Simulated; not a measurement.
**Carbon dioxide (CO2): basis-set convergence**

Aim: see how fast density functionals and correlated methods converge with the basis set for carbon dioxide (CO2).

Computed with an electronic-structure code, Gaussian basis. Level: one geometry, several basis sets.

The runs, in order: PBE0-D4/def2-SVP; ωB97M-V/def2-SVP; PBE0-D4/def2-QZVPP; ωB97M-V/def2-QZVPP; CCSD(T)/cc-pV(D+d)Z; CCSD(T)/cc-pV(T+d)Z; CCSD(T)/cc-pV(Q+d)Z; the functionals' def2-TZVPP values are taken from earlier runs.

## Step 1: The geometry

All runs share one geometry, relaxed beforehand with PBE0-D4 in a triple-zeta def2 set.

SMILES `O=C=O`, 3 atoms, charge 0, spin multiplicity 1.

Atoms are counted from 1 here; the program's logs count them from 0.

Bond lengths: O1–C2 1.157 Å, C2–O3 1.157 Å. Angles: O1–C2–O3 180.0°.

## Step 2: PBE0-D4 in def2-SVP

Contents of in.yaml:

```yaml
crystal:
  periodic: [false, false, false]
  atoms:
    - {symbol: O, position_ang: [0.371625, -1.091896, 0.088229]}
    - {symbol: C, position_ang: [0.000121, 0.000047, 0.000071]}
    - {symbol: O, position_ang: [-0.371746, 1.091849, -0.088290]}
basis:
  gaussian: {orbitals: def2-SVP}
hamiltonian: {xc: pbe0, dispersion: d4}
output: {orbitals: {seedname: orbitals}}
```

On the command line:

```sh
$ dft run in.yaml --threads 2 --pin off --events-out ev --progress --plain --max-ram 32768MiB --backend cpu
```

The runs that follow: ωB97M-V in def2-SVP; PBE0-D4 in def2-QZVPP; ωB97M-V in def2-QZVPP; CCSD(T) in cc-pV(D+d)Z; CCSD(T) in cc-pV(T+d)Z; CCSD(T) in cc-pV(Q+d)Z.

**Question.** What will the summary of the whole plan be? Wanted: MP2 correlation recovered, cc-pV(D+d)Z; MP2 correlation recovered, cc-pV(T+d)Z; MP2 correlation recovered, cc-pV(Q+d)Z; CCSD(T) limit from def2 sets; PBE0-D4: double and triple zeta above quadruple; ωB97M-V: double and triple zeta above quadruple.

As calculated:

```
                                                                 quantity          value
                                   MP2 correlation recovered, cc-pV(D+d)Z         70.9 %
                                   MP2 correlation recovered, cc-pV(T+d)Z         88.5 %
                                   MP2 correlation recovered, cc-pV(Q+d)Z         95.2 %
CCSD(T) limit from def2 sets (earlier runs) less the limit of this series         34 meV
                          PBE0-D4: double and triple zeta above quadruple  6.33, 0.26 eV
                          ωB97M-V: double and triple zeta above quadruple  6.47, 0.24 eV
```

**Reading.** For PBE0-D4 the step from double to triple zeta gains 6.07 eV and the next only 0.26 eV. In cc-pV(D+d)Z MP2 holds 71 % of its limit, in cc-pV(Q+d)Z 95 %, while Hartree-Fock is within 0.119 eV in the largest set. A limit from the def2 sets, made apart, differs by 34 meV, a least measure of the doubt on such a limit. Total energies overstate the basis error of differences, where much of it tends to cancel. The LUMO of ωB97M-V is positive and keeps falling with the basis (3.74 to 2.05 eV): an unbound level that the basis holds in place.

**Sources of the measured values.**

High-resolution infrared absorption of the gas in a long-path cell gives band centres for ¹²C¹⁶O₂ of 1932.477 ± 0.004 cm⁻¹ (3ν₂) and 2076.890 ± 0.003 cm⁻¹ (ν₁+ν₂), two levels mixed by Fermi resonance [2]. The second lies a few hundredths of a cm⁻¹ above the position calculated in the same paper from earlier constants [2], more than its quoted error but immaterial for electronic structure. In ¹³C¹⁶O₂ the ν₁+ν₂ band is at 2037.093 ± 0.006 cm⁻¹ [2]. Hot bands of ¹²C¹⁶O₂, which are differences between excited levels, lie at 2093.356 ± 0.004 and 2129.769 ± 0.005 cm⁻¹ [2].

Rotational constants of the excited ¹²C¹⁶O₂ levels, for the c and d components of the l-doublets, are 0.390723 and 0.391677 cm⁻¹ (3ν₂) and 0.390377 and 0.391311 cm⁻¹ (ν₁+ν₂) [2]. The c component of ν₁+ν₂ in ¹³C¹⁶O₂ has 0.39004 cm⁻¹ [2], almost unchanged because carbon sits at the centre of mass. None of these is an equilibrium constant.

Coherent Raman spectra taken in a laminar methane/air diffusion flame show the ν₁/2ν₂ Fermi dyad at 1285 and 1388 cm⁻¹, with hot-band peaks at 1265 and 1409 cm⁻¹ [13]. Neither main peak is a pure symmetric stretch; the harmonic frequency falls between them.

Reference works give a C=O length of 1.162 Å from spectroscopy [9], an average dipole polarizability of 2.911 × 10⁻²⁴ cm³ [11] and a proton affinity of 540.5 kJ/mol [12]. For the gas they give a formation enthalpy of −94.1 kcal/mol at 298 K [4], a standard entropy of 213.6 J/(mol K) [14] and a room-temperature Cv of 6.86 cal/(mol K) [5].

Oxygen K-edge energies come from photoion yield, calibrated on X-ray emission of helium-like nitrogen, and carry ±0.04 eV. The main resonance is a barely resolved blend, fitted with O 1s→π* at 535.334 eV and a component tentatively assigned to 3sσ at 535.582 eV [3]. Rydberg peaks follow at 538.487 eV (3pπu) and 539.595 eV (3dπg) [8]. Between them, 538.720 eV is a blend of 3pσu and 3pπu, while 538.908 and 539.197 eV are both assigned to 4sσg with 3pσu [3], so these three test single transitions less sharply.

Complexation energies converted from infrared enthalpies in liquid argon are −19.8 ± 0.8 kJ/mol with trimethylamine, averaged over ¹²CO₂ and ¹³CO₂ [10], and −16.6 ± 0.8 kJ/mol with dimethyl ether, quoted from earlier work [10].

Two-photon photoelectron spectra from an X-ray laser put the double core-hole ionisation potentials at 1173.2 ± 1.6 eV (both holes in one O 1s shell) and 848.6 ± 1.6 eV (one each in O 1s and C 1s) [6]. Electron coincidence measurements place the former 3.75 ± 0.4 eV below its counterpart in CO [7].

The most doubtful value is the change of ¹³C shielding caused by helium at room temperature, 2.47 ± 0.21 ppm mL/mol after subtraction of an estimated bulk susceptibility term [1]. It stands well above the calculation in the same paper [1], by more than the errors given for the two.

Sources

[1] "Weak intermolecular interactions in gas-phase NMR" (2011, arXiv:1107.5261)
[2] "Absorption Bands of Carbon Dioxide From 5.3 to 4.6 Microns" (1963, doi:10.6028/jres.067A.020)
[3] "A new benchmark of soft X-ray transition energies of Ne, CO2, and SF6: paving a pathway towards ppm accuracy" (2022, doi:10.1140/epjd/s10053-022-00355-0)
[4] a printed reference work, on thermochemistry and bonding of p-block element oxides
[5] a printed reference work, on kinetic theory and specific heats of gases
[6] "Experimental Verification of the Chemical Sensitivity of Two-Site Double Core-Hole States Formed by an X-ray FEL" (2012, arXiv:1205.0423)
[7] "Specific chemical bond relaxation unravelled by analysis of shake-up satellites in the oxygen single site double core hole spectrum of CO$_2$" (2021, arXiv:2105.13918)
[8] "A new benchmark of soft X-ray transition energies of Ne, CO$_2$, and SF$_6$: paving a pathway towards ppm accuracy" (2022, arXiv:2203.03725)
[9] a printed reference work, on spectroscopic constants of small gas molecules
[10] "A Combined Experimental/Quantum-Chemical Study of Tetrel, Pnictogen, and Chalcogen Bonds of Linear Triatomic Molecules" (2021, doi:10.3390/molecules26226767)
[11] a printed reference work, on average electric dipole polarizabilities of molecules
[12] a printed reference work, on gas-phase proton affinities of small molecules
[13] "The ro-vibrational $\nu_2$ mode spectrum of methane investigated by ultrabroadband coherent Raman spectroscopy" (2023, arXiv:2307.12740)
[14] a printed reference work, on thermochemical and physical properties of inorganic compounds
